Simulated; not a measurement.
**Te on an As site in GaAs**

What does a Te on an As site cost in GaAs, and how do its neighbours move? It is set in a cell of 32 host atoms, in the charges +1, 0.

Program: an electronic-structure code. Level of theory: DFT LDA, scalar-relativistic, plane waves, PAW. These are calculated values, not measurements.

1 further run of the same task is left out (it didn't finish).

**Measured values to compare with.**

A printed reference work, textbook reports, for a bulk crystal of GaAs at 298 K: lattice constant a 5.65325 ± 0.00002 Å.

The runs below are set against these values where they give the same quantity.

## Step 1: The system as given

The structure is cubic, space group F-43m (No. 216). Conventional cell: a = 5.750 Å, b = 5.750 Å, c = 5.750 Å, α = 90.00°, β = 90.00°, γ = 90.00°. Ga (site symmetry -43m) has 4 As at 2.49 Å as nearest neighbours. As (site symmetry -43m) is surrounded by 4 Ga at 2.49 Å.

Coordinates:

```
CELL_PARAMETERS angstrom
0.00000 2.87509 2.87509
2.87509 0.00000 2.87509
2.87509 2.87509 0.00000
ATOMIC_POSITIONS crystal
Ga 0.00000 0.00000 0.00000
As 0.75000 0.75000 0.75000
```

Source of the structure: the Materials Project (structure only).

## Step 2: Probe: one point at the start

Contents of input.yaml:

```yaml
crystal:
  lattice:
    - [0.0, 2.87509105, 2.87509105]
    - [2.87509105, 0.0, 2.87509105]
    - [2.87509105, 2.87509105, 0.0]
  atoms:
    - { symbol: Ga, position: [0.0, 0.0, 0.0] }
    - { symbol: As, position: [0.75, 0.75, 0.75] }
basis:
  ecutwfc: 420
kpoints:
  mp_grid: { grid: [6, 6, 6] }
hamiltonian:
  xc: lda
scf:
  occupations: { method: gaussian, width: 0.1 }
output:
  forces: true
  stress: true
  eigenvalues: true
```

Launch:

```
> dft run input.yaml --threads 4 --pin off --max-ram 8192MiB --backend cpu --events-out ev --progress --plain --runs-dir out
```

What it wrote, cut to the lines that bear on the results:

```text
Warning: RAYON_NUM_THREADS=4 ignored (pool sized by the plan → 4); use --threads N
[...]
Pseudopotentials: kind: paw
Pseudopotential: Ga, paw, valence charge 13, recommended cutoff 420 eV (normal), Ga.paw
Pseudopotential: As, paw, valence charge 15, recommended cutoff 420 eV (normal), As.paw
Functional definition: SPW92
[...]
Crystal: 2 atoms, lattice volume = 47.532 Å³
Basis set: ecut = 420 eV, 941 PW (Γ)
Bands: 18, of which v1, the nominal top of the filled ones, is band 14 counted from 1 (13 counted from 0)
Symmetry: 24 space group operations
Space group: F-43m (ITA 216), of the structure as read, at distance tolerance 3.6e-5 Å
k-points: 16 of 216 (time reversal used)
[...]
SCF converged after 6 iterations
Free energy (F): -8481.213051 eV
[...]
E sigma→0 (E₀):  -8481.212671 eV
Entropy (-TS):   -0.000761 eV (-0.381 meV/atom)
Fermi energy:    7.242201 eV
[...]
--- Forces (eV/Å), atoms counted from 1 ---
  atom   1  Ga    -0.00000000     0.00000000     0.00000000
  atom   2  As     0.00000000     0.00000000    -0.00000000
[...]
--- Stress (GPa, compression-positive) ---
       -4.667359      -0.000000      -0.000000
        0.000000      -4.667359       0.000000
        0.000000       0.000000      -4.667359
  P = ⅓ Tr σ = -4.6674 GPa (-46.674 kbar)
--- Band table (eV; the first three rows and the last of 16) ---
  k-point 0: bands = ["-28.0251", "-28.0251", "-28.0251", "-28.0168", "-28.0168", "-7.6140", "-7.6140", "-7.6140", "-7.5477", "-7.5477", "-5.2243", "7.1205", "7.2090", "7.2090", "7.2090", "10.8719", "10.8719", "10.8719"]
[...]
```

Wall time 0.9 s (4 threads of Intel Xeon at 2.70GHz, shared host); peak memory 0.35 GiB.

Read-out: pressure -4.7 GPa, largest force 0.00 eV/Å, gap on this mesh none (metal). The gap decides the next run's mesh: 12×12×12 points.

## Step 3: The relaxation

input.yaml: that of step 2 with these lines changed.

```diff
@@ -11,3 +11,3 @@
 kpoints:
-  mp_grid: { grid: [6, 6, 6] }
+  mp_grid: { grid: [12, 12, 12] }
 hamiltonian:
@@ -20 +20,10 @@
   eigenvalues: true
+  write_density: true
+  write_potential: true
+  elf: true
+  volumetric_format: npy
+relax:
+  adjacent_minimum: "off"
+  f_tol: 0.005
+  max_steps: 80
+  cell: { stress_tol: 0.05 }
```

Launch:

```
> dft run input.yaml --threads 4 --pin off --max-ram 8192MiB --backend cpu --events-out ev --progress --plain --runs-dir out
```

What it wrote:

```text
Warning: RAYON_NUM_THREADS=4 ignored (pool sized by the plan → 4); use --threads N
Engine: dft, x86_64-unknown-linux-gnu
[... 4 set-up lines as earlier in the session ...]
  exchange = slater_x
  correlation = pw_c
Crystal: 2 atoms, lattice volume = 47.532 Å³
Basis set: ecut = 420 eV, 941 PW (Γ)
Bands: 18, of which v1, the nominal top of the filled ones, is band 14 counted from 1 (13 counted from 0)
[... 2 set-up lines as earlier in the session ...]
k-points: 72 of 1728 (time reversal used)
Non-local potential: Ga, projectors of the file, l = 0: 2, l = 1: 2, l = 2: 3, l = 3: 1
Non-local potential: As, projectors of the file, l = 0: 2, l = 1: 2, l = 2: 3, l = 3: 1
PAW form: soft (Blöchl's): semilocal exchange-correlation on the pseudo side does not see the compensation charge
PAW frozen core: Ga, regenerated for the run's functional, and the local potential with it (the file was generated under x = pbe(κ = 0.804, μ = 0.2195149727645171), c = pbe(β = 0.06672455060314922))
PAW frozen core: As, regenerated for the run's functional, and the local potential with it (the file was generated under x = pbe(κ = 0.804, μ = 0.2195149727645171), c = pbe(β = 0.06672455060314922))
PAW one-centre angular grid: Ga, 590 points (default); XC on 64 Gauss nodes
PAW one-centre angular grid: As, 590 points (default); XC on 64 Gauss nodes
Initial density: superposition of atomic densities (neutral atoms: chi_scale 0, normalization atom), corrected by the library's trained network
Initial wavefunctions: pseudopotential atomic-orbital guess
Functional: x = slater, c = lda
SCF iter   1: F=—  HF=-8481.243874 eV  |F-HF|=—  |Δ(HF+E_count)|=         —  Δρ=5.30e-3  dr2=9.72e-3  ethr=1.77e-3  ⟨swp⟩=5.3  Hψ=6030  notcnv=0
preconditioner: auto → none  [insulator: Δε(μ)=0.676 eV  Ē_g=15.226 eV  σ=0.100 eV  W_gap=0.77  n_scr=14 (ndim 8)  ℏωp=22.9 eV  f_vac=0.105  D(μ)=0.03/eV (n_scr^D=0)  ε∞_Penn≈3.3]
SCF iter   2: F=—  HF=-8481.240563 eV  |F-HF|=—  |Δ(HF+E_count)|=   3.31e-3  Δρ=2.58e-3  dr2=1.31e-3  ethr=3.47e-5  ⟨swp⟩=2.2  Hψ=2557  notcnv=0
SCF iter   3: F=—  HF=-8481.240446 eV  |F-HF|=—  |Δ(HF+E_count)|=   1.17e-4  Δρ=8.04e-4  dr2=2.37e-4  ethr=4.69e-6  ⟨swp⟩=2.0  Hψ=1930  notcnv=0
SCF iter   4: F=—  HF=-8481.240373 eV  |F-HF|=—  |Δ(HF+E_count)|=   7.28e-5  Δρ=2.70e-4  dr2=1.53e-5  ethr=8.46e-7  ⟨swp⟩=2.0  Hψ=1943  notcnv=0
SCF iter   5: F=—  HF=-8481.240371 eV  |F-HF|=—  |Δ(HF+E_count)|=   2.31e-6  Δρ=2.01e-5  dr2=1.04e-7  ethr=5.46e-8  ⟨swp⟩=2.0  Hψ=1798  notcnv=0
SCF iter   6: F=-8481.240371 eV  HF=-8481.240371 eV  |F-HF|=2.54e-8  |Δ(HF+E_count)|=   4.13e-9  Δρ=7.24e-6  dr2=1.32e-8  ethr=3.57e-10  ⟨swp⟩=8.6  Hψ=9348  notcnv=0
SCF 1 converged in 6 iterations: F = -8481.240371 eV  dr2 = 1.32e-8
relax step   1: F+E_penalty+E_count = -8481.24037065 eV  Δ(F+E_penalty+E_count) = +0.000e0 eV  max|allowed force component| = 1.191e-16 eV/Å  Δτ_max = 0.0000 Å  P = -4.782 GPa  Ω = 47.532 Å³  (6 SCF iters, dr2 threshold 1.00e-7 eV, accepted)
[... 14 lines left out ...]
relax step   2: F+E_penalty+E_count = -8481.29692325 eV  Δ(F+E_penalty+E_count) = -5.655e-2 eV  max|allowed force component| = 1.959e-17 eV/Å  Δτ_max = 0.0000 Å  P = -0.765 GPa  Ω = 44.449 Å³  energy of the carried Pulay correction = +5.232e-4 eV  (6 SCF iters, dr2 threshold 2.00e-7 eV, accepted)
[... 9 lines left out ...]
relax step   3: F+E_penalty+E_count = -8481.29811520 eV  Δ(F+E_penalty+E_count) = -1.192e-3 eV  max|allowed force component| = 5.262e-17 eV/Å  Δτ_max = 0.0000 Å  P = +0.129 GPa  Ω = 43.906 Å³  energy of the carried Pulay correction = +6.189e-4 eV  (4 SCF iters, dr2 threshold 2.00e-7 eV, accepted)
[... 7 lines left out ...]
relax step   4: F+E_penalty+E_count = -8481.29813170 eV  Δ(F+E_penalty+E_count) = -1.650e-5 eV  max|allowed force component| = 4.221e-17 eV/Å  Δτ_max = 0.0000 Å  P = -0.003 GPa  Ω = 43.984 Å³  energy of the carried Pulay correction = +6.052e-4 eV  (3 SCF iters, dr2 threshold 4.14e-8 eV, accepted)
[... 10 lines left out ...]
relax step   5: F+E_penalty+E_count = -8481.29756328 eV  Δ(F+E_penalty+E_count) = +5.684e-4 eV  max|allowed force component| = 2.570e-17 eV/Å  Δτ_max = 0.0000 Å  P = -0.006 GPa  Ω = 43.984 Å³  stress off target by 5.66e-3 GPa  SCF on the basis re-selected at this cell (its energy is not comparable with the rows above)  (6 SCF iters)
basis re-selected at this cell: Δ(F+E_penalty+E_count) = +5.684e-4 eV, ΔP = -0.003 GPa vs the last step (what re-selecting the basis moved, of the pressure what is left beyond the Pulay correction that the steps carried, after the strain that the cell walked since its last selection, with what the two solves' SCF thresholds leave and, on support functions, any second-order correction that the steps lacked; it is no measure of the basis error at this ecutwfc). The dense FFT grid was sized anew with the basis: this SCF ran on 27×27×27 points, the steps before it on 30×30×30, so part of this shift can come from that change (see relax.cell in the input reference). This SCF's stress stands 5.66e-3 GPa from its target on what of the cell is left free (relax.cell.stress_tol is 5.00e-2 GPa) and its largest allowed force component is 2.57e-17 eV/Å (relax.f_tol is 5.00e-3 eV/Å): within both
SCF converged after 6 iterations
Free energy (F): -8481.297563 eV
Harris-Foulkes:  -8481.297563 eV  (|F-HF|=1.82e-12)
Internal energy: -8481.297563 eV  (E = F + TS)
E sigma→0 (E₀):  -8481.297563 eV
Entropy (-TS):   -0.000000 eV (-0.000 meV/atom)
Fermi energy:    8.491611 eV
--- Per-component energies (eV) ---
  E_band       = -315.035914
  E_kinetic    = 220.937662
  E_local      = -3887.743093  (includes V_loc(G=0)·N_el)
  E_nonlocal   = -238.592239
  E_hartree    = 1958.217719
  E_xc         = -148.328585
  E_vxc        = -138.914596  (∫ρ·V_xc dr)
  E_paw        = -3666.630249  (= ΣΔE_a)
  E_vpaw       = -187.158934  (= ΣTr[D̂ρ^β])
  E_aug_tail   = -0.000107  (compensation charges beyond the density's cutoff)
  E_ewald      = -2722.962382
  E_core_change = 3.803710  (= ΣΔE_core)
  E_smearing   = -0.000000  (= −TS)
  E_closure    = 0.000000  (closes the sum)
  Σ components = -8481.297563   (vs F -8481.297563, Δ=0.00e0)
--- Forces (eV/Å), atoms counted from 1 ---
  atom   1  Ga    -0.00000000    -0.00000000     0.00000000
  atom   2  As     0.00000000     0.00000000    -0.00000000
  max |Σ_I F_I| component: 4.58e-17 eV/Å
--- Stress (GPa, compression-positive) ---
       -0.005659      -0.000000      -0.000000
       -0.000000      -0.005659       0.000000
       -0.000000       0.000000      -0.005659
  P = ⅓ Tr σ = -0.0057 GPa (-0.057 kbar)
--- Band table (eV; the first three rows and the last of 72) ---
  k-point 0: bands = ["-27.0886", "-27.0886", "-27.0886", "-27.0775", "-27.0775", "-6.7099", "-6.7099", "-6.7099", "-6.6250", "-6.6250", "-4.7399", "8.2379", "8.2379", "8.2379", "8.7242", "11.9334", "11.9334", "11.9334"]
  k-point 1: bands = ["-27.0886", "-27.0885", "-27.0885", "-27.0775", "-27.0775", "-6.7170", "-6.7081", "-6.7081", "-6.6252", "-6.6252", "-4.6549", "6.9846", "8.1186", "8.1186", "9.5834", "12.0872", "12.1085", "12.1085"]
  k-point 2: bands = ["-27.0885", "-27.0883", "-27.0883", "-27.0775", "-27.0775", "-6.7353", "-6.7034", "-6.7034", "-6.6253", "-6.6253", "-4.4074", "5.4494", "7.8399", "7.8399", "9.8334", "12.4977", "12.4977", "12.8979"]
  k-point 71: bands = ["-27.0883", "-27.0879", "-27.0866", "-27.0777", "-27.0768", "-6.8182", "-6.6758", "-6.6621", "-6.6368", "-6.6214", "-2.0660", "1.4370", "4.5555", "4.7462", "12.8914", "12.8993", "13.6262", "14.2068"]
--- Relaxed structure (4 steps of the walk, 4 accepted, 1 SCFs on fresh bases) ---
  F+E_penalty+E_count = -8481.29756328 eV   max|allowed force component| = 2.570e-17 eV/Å   (the final SCF, on the basis selected at the relaxed cell)
  cell:  # Å, volume = 43.9836 Å³
    - [-7.897826650988163e-34, 2.801690796002721, 2.801690796002721]
    - [2.801690796002721, 6.483860911859638e-33, 2.801690796002721]
    - [2.801690796002721, 2.801690796002721, 7.197212996465021e-33]
  atoms:
    - { symbol: Ga, position: [8.661176948750663e-34, -7.764531439856838e-34, -9.093799684559356e-34] }
    - { symbol: As, position: [0.7500000000000001, 0.7500000000000001, 0.7500000000000001] }
```

It took 17 s on 4 threads of Intel Xeon at 2.70GHz, shared host; peak memory 0.46 GiB.

Step by step:

| step | E - E(step 1) (eV/cell) | largest force component (eV/Å) | pressure (GPa) | volume (Å³) |
| --- | --- | --- | --- | --- |
| 1 | 0.0000 | 0.0000 | -4.78 | 47.53 |
| 2 | -0.0566 | 0.0000 | -0.77 | 44.45 |
| 3 | -0.0577 | 0.0000 | 0.13 | 43.91 |
| 4 | -0.0578 | 0.0000 | 0.00 | 43.98 |
| 5 | -0.0572 | 0.0000 | -0.01 | 43.98 |

Step 1 is the start. Step 5 repeats the geometry before it on a plane-wave basis chosen anew for that cell, so its energy need not be comparable with the rows above.

Lengths and angles in the start's conventional setting:

|  | before | after | change |
| --- | --- | --- | --- |
| a (Å) | 5.750 | 5.603 | -2.6 % |
| b (Å) | 5.750 | 5.603 | -2.6 % |
| c (Å) | 5.750 | 5.603 | -2.6 % |
| volume (Å³/atom) | 23.77 | 21.99 | -7.5 % |
| shortest distance (Å) | 2.490 | 2.426 | -2.6 % |
| space group (0.01 Å) | F-43m | F-43m | same |

Forces and stress were held to the start's 24 operations: a distortion of lower symmetry was not tested.

The maps below are laid out on this run's own conventional cell (a, b, c = 5.603, 5.603, 5.603 Å).

Density in a lattice plane of the grid's cell (edges 5.60 and 5.60 Å, at 0.000 of the third edge), which holds Ga.

Ten even steps from ' ' (0.02 e/Å³) to '@' (52.22 e/Å³):
```
==::                                          ::
                                                
                                                
                                                
                                                
                                                
                                                
                                                
                      ::==::                    
                    ..++@@++..                  
                      ::==::                    
                                                
                                                
                                                
                                                
                                                
                                                
                                                
==::                                          ::
@@++..                                      ..++
```
Columns run along the first of these edges and rows up along the second, over one cell in 24 and 20 even steps from the bottom left corner. Atoms in the plane (fractional): Ga at (0.00, 0.00), Ga at (0.50, 0.50).

ELF in the same plane.

Values, 12 rows by 12 columns:
```
0.08 0.19 0.31 0.34 0.15 0.05 0.02 0.05 0.15 0.34 0.31 0.19
0.26 0.31 0.47 0.47 0.31 0.15 0.09 0.15 0.31 0.47 0.47 0.31
0.26 0.34 0.47 0.51 0.47 0.34 0.26 0.34 0.47 0.50 0.47 0.34
0.09 0.15 0.31 0.47 0.47 0.31 0.26 0.31 0.47 0.47 0.31 0.15
0.02 0.05 0.15 0.34 0.31 0.19 0.08 0.19 0.31 0.34 0.15 0.05
0.01 0.02 0.09 0.26 0.26 0.08 0.50 0.08 0.26 0.26 0.09 0.02
0.02 0.05 0.15 0.34 0.31 0.19 0.08 0.19 0.31 0.34 0.15 0.05
0.09 0.15 0.31 0.47 0.47 0.31 0.26 0.31 0.47 0.47 0.31 0.15
0.26 0.34 0.47 0.50 0.47 0.34 0.26 0.34 0.47 0.51 0.47 0.34
0.26 0.31 0.47 0.47 0.31 0.15 0.09 0.15 0.31 0.47 0.47 0.31
0.08 0.19 0.31 0.34 0.15 0.05 0.02 0.05 0.15 0.34 0.31 0.19
0.50 0.08 0.26 0.26 0.09 0.02 0.01 0.02 0.09 0.26 0.26 0.08
```
Columns run along the first of these edges and rows up along the second, over one cell in 12 and 12 even steps from the bottom left corner. Atoms in the plane (fractional): Ga at (0.00, 0.00), Ga at (0.50, 0.50).

Both are smooth fields of the valence electrons: close to the nuclei they are not physical.

The highest ELF values outside the cores: 0.76 on the As–Ga line, 1.0 Å from As.

## Step 4: Second relaxation

input.yaml: that of step 3 with these lines changed.

```diff
@@ -2,5 +2,5 @@
   lattice:
-    - [0.0, 2.87509105, 2.87509105]
-    - [2.87509105, 0.0, 2.87509105]
-    - [2.87509105, 2.87509105, 0.0]
+    - [0.0, 2.801690796, 2.801690796]
+    - [2.801690796, 0.0, 2.801690796]
+    - [2.801690796, 2.801690796, 0.0]
   atoms:
@@ -15,3 +15,3 @@
 scf:
-  occupations: { method: gaussian, width: 0.1 }
+  occupations: { method: gaussian, width: 0.02 }
 output:
```

Launch:

```
> dft run input.yaml --threads 4 --pin off --max-ram 8192MiB --backend cpu --events-out ev --progress --plain --runs-dir out
```

What it wrote, cut to the lines that bear on the results:

```text
Warning: RAYON_NUM_THREADS=4 ignored (pool sized by the plan → 4); use --threads N
[...]
[... 4 set-up lines as earlier in the session ...]
[...]
Crystal: 2 atoms, lattice volume = 43.984 Å³
Basis set: ecut = 420 eV, 869 PW (Γ)
[...]
--- Relaxed structure (1 steps of the walk, 1 accepted, 1 SCFs on fresh bases) ---
  F+E_penalty+E_count = -8481.29756326 eV   max|allowed force component| = 1.110e-16 eV/Å   (the final SCF, on the basis selected at the relaxed cell)
  cell:  # Å, volume = 43.9836 Å³
    - [0.0, 2.801690796, 2.801690796]
    - [2.801690796, 0.0, 2.801690796]
    - [2.801690796, 2.801690796, 0.0]
  atoms:
    - { symbol: Ga, position: [0.0, 0.0, 0.0] }
    - { symbol: As, position: [0.7500000000000001, 0.7500000000000001, 0.7500000000000001] }
```

Wall time 3.8 s (4 threads of Intel Xeon at 2.70GHz, shared host); peak memory 0.45 GiB.

The steps of the relaxation:

```csv
step,E - E(step 1) (eV/cell),largest force component (eV/Å),pressure (GPa),volume (Å³)
1,0.0000,0.0000,-0.01,43.98
2,0.0000,0.0000,-0.01,43.98
```

Step 1 is the start. Step 2 repeats the geometry before it on a plane-wave basis chosen anew for that cell, so its energy need not be comparable with the rows above.

Lengths and angles in the start's conventional setting:

|  | before | after | change |
| --- | --- | --- | --- |
| a (Å) | 5.603 | 5.603 | 0.0 % |
| b (Å) | 5.603 | 5.603 | 0.0 % |
| c (Å) | 5.603 | 5.603 | 0.0 % |
| volume (Å³/atom) | 21.99 | 21.99 | 0.0 % |
| shortest distance (Å) | 2.426 | 2.426 | 0.0 % |
| space group (0.01 Å) | F-43m | F-43m | same |

The run keeps the 24 symmetry operations of the start, so it could not have lowered the symmetry.

The maps below are laid out on this run's own conventional cell (a, b, c = 5.603, 5.603, 5.603 Å).

Density in a lattice plane of the grid's cell (edges 5.60 and 5.60 Å, at 0.000 of the third edge), which holds Ga.

Ten even steps from ' ' (0.02 e/Å³) to '@' (52.22 e/Å³):
```
==::                                          ::
                                                
                                                
                                                
                                                
                                                
                                                
                                                
                      ::==::                    
                    ..++@@++..                  
                      ::==::                    
                                                
                                                
                                                
                                                
                                                
                                                
                                                
==::                                          ::
@@++..                                      ..++
```
Columns run along the first of these edges and rows up along the second, over one cell in 24 and 20 even steps from the bottom left corner. Atoms in the plane (fractional): Ga at (0.00, 0.00), Ga at (0.50, 0.50).

ELF in the same plane.

Values, 12 rows by 12 columns:
```
0.08 0.19 0.31 0.34 0.15 0.05 0.02 0.05 0.15 0.34 0.31 0.19
0.26 0.31 0.47 0.47 0.31 0.15 0.09 0.15 0.31 0.47 0.47 0.31
0.26 0.34 0.47 0.51 0.47 0.34 0.26 0.34 0.47 0.50 0.47 0.34
0.09 0.15 0.31 0.47 0.47 0.31 0.26 0.31 0.47 0.47 0.31 0.15
0.02 0.05 0.15 0.34 0.31 0.19 0.08 0.19 0.31 0.34 0.15 0.05
0.01 0.02 0.09 0.26 0.26 0.08 0.50 0.08 0.26 0.26 0.09 0.02
0.02 0.05 0.15 0.34 0.31 0.19 0.08 0.19 0.31 0.34 0.15 0.05
0.09 0.15 0.31 0.47 0.47 0.31 0.26 0.31 0.47 0.47 0.31 0.15
0.26 0.34 0.47 0.50 0.47 0.34 0.26 0.34 0.47 0.51 0.47 0.34
0.26 0.31 0.47 0.47 0.31 0.15 0.09 0.15 0.31 0.47 0.47 0.31
0.08 0.19 0.31 0.34 0.15 0.05 0.02 0.05 0.15 0.34 0.31 0.19
0.50 0.08 0.26 0.26 0.09 0.02 0.01 0.02 0.09 0.26 0.26 0.08
```
Columns run along the first of these edges and rows up along the second, over one cell in 12 and 12 even steps from the bottom left corner. Atoms in the plane (fractional): Ga at (0.00, 0.00), Ga at (0.50, 0.50).

Both are smooth fields of the valence electrons: close to the nuclei they are not physical.

Outside the cores ELF peaks at 0.76 on the As–Ga line, 1.0 Å from As.

## Step 5: Seeking the band edges of the host

input.yaml: that of step 4 with these lines changed.

```diff
@@ -10,4 +10,6 @@
   ecutwfc: 420
+  xc_grid: 2
 kpoints:
   mp_grid: { grid: [12, 12, 12] }
+  band_path: { path: [VBM, CBM], npoints: 2 }
 hamiltonian:
@@ -20,10 +22 @@
   eigenvalues: true
-  write_density: true
-  write_potential: true
-  elf: true
-  volumetric_format: npy
-relax:
-  adjacent_minimum: "off"
-  f_tol: 0.005
-  max_steps: 80
-  cell: { stress_tol: 0.05 }
```

Launch:

```
> dft run input.yaml --threads 4 --pin off --max-ram 8192MiB --backend cpu --events-out ev --progress --plain --runs-dir out
```

What it wrote, cut to the lines that bear on the results:

```text
[...]
SCF converged after 6 iterations
Free energy (F): -8481.297564 eV
[...]
E sigma→0 (E₀):  -8481.297564 eV
Fermi energy:    8.481527 eV
[...]
--- Forces (eV/Å), atoms counted from 1 ---
  atom   1  Ga    -0.00000000    -0.00000000     0.00000000
  atom   2  As     0.00000000     0.00000000     0.00000000
[...]
--- Stress (GPa, compression-positive) ---
       -0.005719      -0.000000      -0.000000
        0.000000      -0.005719       0.000000
        0.000000       0.000000      -0.005719
  P = ⅓ Tr σ = -0.0057 GPa (-0.057 kbar)
--- Band table (eV; the first three rows and the last of 72) ---
  k-point 0: bands = ["-27.0885", "-27.0885", "-27.0885", "-27.0775", "-27.0775", "-6.7097", "-6.7097", "-6.7097", "-6.6249", "-6.6249", "-4.7399", "8.2379", "8.2379", "8.2379", "8.7242", "11.9334", "11.9334", "11.9334"]
[...]
```

It took 18 s on 4 threads of Intel Xeon at 2.70GHz, shared host; peak memory 0.42 GiB.

The edges found: valence top at (0.000, 0.000, 0.000), conduction bottom at (0.000, 0.000, 0.000), gap 0.486 eV.

(Part 1 of 3 ends here.)
